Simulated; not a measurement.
**BF3 (boron trifluoride): levels of theory compared**

Wanted: a comparison of 6 runs (UHF/STO-3G, B2PLYP/STO-3G, UPBE/STO-3G, BCCD(T)/STO-3G, CCSDT(Q)/STO-3G, CCSDTQ/STO-3G) of BF3 (boron trifluoride). 

The results are computed with an electronic-structure code.

43 further runs of the same task are left out: 4 that didn't finish, 39 set aside as unsound or not needed.

**Experimental background.**

Boron trifluoride is a planar molecule of $D_{3h}$ symmetry. A compiled B–F distance, obtained from electron diffraction and infrared data, is $1.313$ Å [8].

Compiled vibrational fundamentals for the isotopologue $^{10}$BF$_3$ are $888\ \mathrm{cm^{-1}}$ for $\nu_1$ ($A_1'$), $718\ \mathrm{cm^{-1}}$ for $\nu_2$ ($A_2''$), $1505\ \mathrm{cm^{-1}}$ for $\nu_3$ ($E'$) and $482\ \mathrm{cm^{-1}}$ for $\nu_4$ ($E'$) [6]. In absolute terms the boron mass matters most for $\nu_3$, which lies some $50\ \mathrm{cm^{-1}}$ lower in the more abundant $^{11}$BF$_3$, whereas $\nu_1$ leaves the boron atom at rest and is almost unaffected. Compared with a static calculation, vibrational averaging lengthens the bond by a few thousandths of an ångström, and anharmonicity places the fundamentals about 1–2 % below the harmonic wavenumbers.

The compiled enthalpy of formation of the gas from the elements is $-271.082\ \mathrm{kcal\,mol^{-1}}$ at 0 K [1] and $-1135.95 \pm 0.8\ \mathrm{kJ\,mol^{-1}}$ at 298.15 K [2]. The standard molar entropy of the gas at 298.15 K is given as $254.12\ \mathrm{J\,mol^{-1}\,K^{-1}}$ [5].

Compiled ionisation energies from ultraviolet photoelectron spectroscopy cover four bands. The first, assigned to $1a_2'$, has an adiabatic energy of $15.57 \pm 0.02$ eV and a vertical energy of $15.95 \pm 0.02$ eV [4]. In the same order, the values are $16.30 \pm 0.01$ and $16.67 \pm 0.01$ eV for $1e''$, $16.92 \pm 0.01$ and $17.14 \pm 0.01$ eV for $3e'$, and $18.98 \pm 0.01$ and $19.13 \pm 0.02$ eV for $1a_2''$ [4]. The assignment of the first three bands is disputed: another study gives them to $3e'$, $1a_2'$ and $1e''$, in that order [4]. The gap between adiabatic and vertical energies narrows from $0.38$ eV in the first band to $0.15$ eV in the last.

Vacuum-ultraviolet absorption was measured with synchrotron radiation on gas enriched in $^{10}$B, at pressures up to 101 kPa; the uncertainty of $\pm 0.25$ nm on each peak reflects the spectrometer resolution [3]. The absorption in this range is very weak. Peaks occur at $137.88$, $139.41$ and $140.76$ nm in one band, and at $154.56$, $157.37$ and $159.95$ nm in a second [3]. A third band has peaks at $193.97$, $195.59$, $197.04$, $198.62$, $200.16$, $201.70$ and $203.37$ nm, tentatively read as a vibrational series of a transition that changes the molecular symmetry [3]. Neighbouring peaks in this band are about $0.05$ eV apart; if the reading is right, they mark vibronic levels, and no single one gives the vertical excitation energy. At shorter wavelengths, earlier work quoted in the same paper found its longest-wavelength distinctive feature at 95 nm, with a peak cross section of 45 Mb [3].

The compiled average dipole polarizability of the ground state is $3.31 \times 10^{-24}\ \mathrm{cm^3}$ [7]. This is well above the usual electronic polarizability, about $2.4 \times 10^{-24}\ \mathrm{cm^3}$, and is unsuited to comparison with a purely electronic result.

Compiled nuclear magnetic resonance data give a $^{19}$F shift of $-131$ ppm relative to CFCl$_3$, a $^{11}$B shift of $10$ ppm relative to Et$_2$O·BF$_3$, and a one-bond $^{11}$B–$^{19}$F coupling of $15$ Hz [9].

Sources

[1] a printed reference work, on thermochemical data of barium, beryllium, bismuth, boron compounds
[2] a printed reference work, on standard thermochemical values of elements and compounds
[3] "High-resolution, vacuum-ultraviolet absorption spectrum of boron trifluoride" (2014, arXiv:1410.4737)
[4] a printed reference work, on ultraviolet photoelectron ionization energies of small molecules
[5] a printed reference work, on thermodynamic functions of common elements and compounds
[6] a printed reference work, on vibrational frequencies of planar XY3 molecules and ions
[7] a printed reference work, on average electric dipole polarizabilities of molecules
[8] a printed reference work, on gas-phase structures of small inorganic molecules
[9] a printed reference work, on NMR chemical shifts and coupling constants of heteronuclei

This is context; the session makes no direct comparison.

### Step 1. Starting point

BF3 has 4 atoms, charge 0, and is taken as a singlet. SMILES: `FB(F)F`. The B2–F1 distance was set to 1.967 Å, away from the relaxed value.

Bond lengths: B2–F3 1.311 Å, B2–F4 1.311 Å. Angles: F3–B2–F4 120.0°. A long bond or contact: F1–B2 1.967 Å.

### Step 2. A single-point energy at UHF/STO-3G (run 1)

The input, input.yaml:

```yaml
crystal:
  periodic: [false, false, false]
  atoms:
    - {symbol: F, position_ang: [0.815789, 0.316108, 1.761403]}
    - {symbol: B, position_ang: [0.000020, -0.000000, 0.000010]}
    - {symbol: F, position_ang: [-0.265170, -1.223510, -0.389620]}
    - {symbol: F, position_ang: [-0.278730, 1.012770, -0.784660]}
basis:
  gaussian:
    orbitals: STO-3G
magnetization:
  spin_polarized: true
hamiltonian:
  xc: hf
accuracy: high
```

Started as:

```sh
$ dft run input.yaml --threads 1 --pin off --max-ram 3480MiB --events-out events.jsonl --progress --plain --runs-dir runs
```

The program printed:

```text
Warning: RAYON_NUM_THREADS=1 ignored (pool sized by the plan → 1); use --threads N
Functional definition: HF
  name "HF"
  exchange = exact_x
  correlation = 0
356 factors; integrals over basis functions are off by at most 3.2e-8 eV
mean field evaluation 1: about -8660.0398 eV, gradient 2.3e1 eV
mean field evaluation 2: about -8660.0878 eV, gradient 2.3e1 eV
mean field evaluation 4: about -8666.2060 eV, gradient 1.7e0 eV
mean field evaluation 8: about -8666.2443 eV, gradient 6.3e-2 eV
mean field evaluation 16: about -8666.5421 eV, gradient 1.7e0 eV
mean field evaluation 32: about -8665.7187 eV, gradient 8.7e0 eV
mean field evaluation 64: about -8662.3744 eV, gradient 3.5e0 eV
mean field -8666.87450738 eV, -318.5017635276 hartree, gradient 7.1e-9 eV, S^2 0.544033; 2 other end points of the search recorded, 0 dependent functions left out
reference -8666.87450738 eV, -318.5017635276 hartree; 16, 16 occupied and 4, 4 virtual orbitals, 356 factors
Total energy: -8666.87450738 eV, -318.5017635276 hartree
```

Wall time 0.22 s (1 thread of Arm Neoverse V1, shared host).

### Step 3. The energy at B2PLYP/STO-3G (run 2)

The input, molecule.yaml:

```yaml
crystal:
  periodic: [false, false, false]
  atoms:
    - symbol: F
      position_ang: [0.815789, 0.316108, 1.761403]
    - symbol: B
      position_ang: [0.000020, -0.000000, 0.000010]
    - symbol: F
      position_ang: [-0.265170, -1.223510, -0.389620]
    - symbol: F
      position_ang: [-0.278730, 1.012770, -0.784660]
basis:
  gaussian: {orbitals: STO-3G}
magnetization: {spin_polarized: false}
hamiltonian: {xc: {name: B2PLYP}}
correlation: {frozen_orbitals: {B: 1, F: 1}}
accuracy: high
```

Started as:

```sh
$ dft run molecule.yaml --threads 1 --pin off --max-ram 3480MiB --events-out events.jsonl --progress --plain --runs-dir runs
```

The program printed:

```text
Warning: RAYON_NUM_THREADS=1 ignored (pool sized by the plan → 1); use --threads N
Functional definition: B2PLYP
  name "B2PLYP"
  parameter a = 0.53
  parameter c = 0.27
  exchange = (1 - a)*b88_x + a*exact_x
  correlation = (1 - c)*lyp_c + c*(mp2_os + mp2_ss)
356 factors; integrals over basis functions are off by at most 3.2e-8 eV
mean field evaluation 1: about -8684.3823 eV, gradient 3.0e1 eV
mean field evaluation 2: about -8684.3866 eV, gradient 3.0e1 eV
mean field evaluation 4: about -8689.0707 eV, gradient 1.1e1 eV
mean field evaluation 8: about -8689.4529 eV, gradient 8.4e-2 eV
mean field evaluation 16: about -8689.4529 eV, gradient 1.3e-6 eV
mean field -8689.45292897 eV, -319.3315052168 hartree, gradient 9.5e-8 eV, S^2 0.000000; 0 other end points of the search recorded, 0 dependent functions left out; unrestricted orbitals would lower it
4 core orbitals not correlated: weight in the atoms' cores, before any rotation towards them, 1.000 or more for the frozen orbitals, at most 0.000 for the correlated occupied ones
reference -8689.45294095 eV, -319.3315056573 hartree; 12, 12 occupied and 4, 4 virtual orbitals, 356 factors
second order -5.02491203 eV of doubles, -0.00000000 eV of singles
Total energy: -8690.80966720 eV, -319.3813644273 hartree
```

It took 1.5 s on 1 thread of Arm Neoverse V1, shared host; peak memory 0.095 GiB.

Runs 3 to 5 aren't shown in full; the table further down has their settings and results.

### Step 4. The energy at CCSDTQ/STO-3G (run 6)

The input, input.yaml:

```yaml
basis:
  gaussian:
    orbitals: STO-3G
crystal:
  periodic: [false, false, false]
  atoms:
    - symbol: F
      position_ang: [0.815789, 0.316108, 1.761403]
    - symbol: B
      position_ang: [0.000020, -0.000000, 0.000010]
    - symbol: F
      position_ang: [-0.265170, -1.223510, -0.389620]
    - symbol: F
      position_ang: [-0.278730, 1.012770, -0.784660]
correlation:
  method: ccsdtq
  frozen_orbitals: {B: 1, F: 1}
accuracy: high
scf:
  omitted_lower_state_checks: [cluster_reference, increment]
```

Started as:

```sh
$ dft run input.yaml --threads 1 --pin off --max-ram 3480MiB --events-out events.jsonl --progress --plain --runs-dir runs
```

The program printed:

```text
Warning: RAYON_NUM_THREADS=1 ignored (pool sized by the plan → 1); use --threads N
[... 11 lines left out ...]
4 core orbitals not correlated: weight in the atoms' cores, before any rotation towards them, 1.000 or more for the frozen orbitals, at most 0.000 for the correlated occupied ones
[... 33 lines left out ...]
Total energy: -8670.79924251 eV, -318.6459948836 hartree
Checks for a lower state left out: cluster_reference, increment
```

Wall time 22 s (1 thread of Arm Neoverse V1, shared host); peak memory 0.27 GiB.

### Step 5. All runs side by side

| run | level | frozen core orbitals | energy (Eh) | wall time |
| --- | --- | --- | --- | --- |
| 1 | UHF/STO-3G | – | -318.501764 | 0.22 s |
| 2 | B2PLYP/STO-3G | 4 | -319.381364 | 1.5 s |
| 3 | UPBE/STO-3G | – | -319.436968 | 1.7 s |
| 4 | BCCD(T)/STO-3G | 4 | -318.644099 | 0.26 s |
| 5 | CCSDT(Q)/STO-3G | 4 | -318.646076 | 0.71 s |
| 6 | CCSDTQ/STO-3G | 4 | -318.645995 | 22 s |

### Step 6. Summary of results

```
                                          quantity          value
                               run 6: total energy  -318.64599 Eh
run 6: correlation energy (4 core orbitals frozen)     -167.4 mEh
                              run 6: T1 diagnostic          0.018
```

Below the UHF energy at the same shape and in the same basis (STO-3G): BCCD(T) -142.3 mEh; CCSDT(Q) -144.3 mEh; CCSDTQ -144.2 mEh. Some of these start from another determinant than that one, so these aren't their correlation energies. Totals of different functionals can't be ranked against each other. In runs 2, 4, 5, 6 the log says that unrestricted orbitals would lower the reference, so the values rest on an unstable closed-shell determinant (other closed-shell runs at this shape may share the fault). In runs 1, 2, 3, 4, 5, 6 the basis is minimal, so the values are rough. Spin contamination of the reference: run 1 ⟨S²⟩ = 0.54. All runs together took 26 s, the longest 22 s.
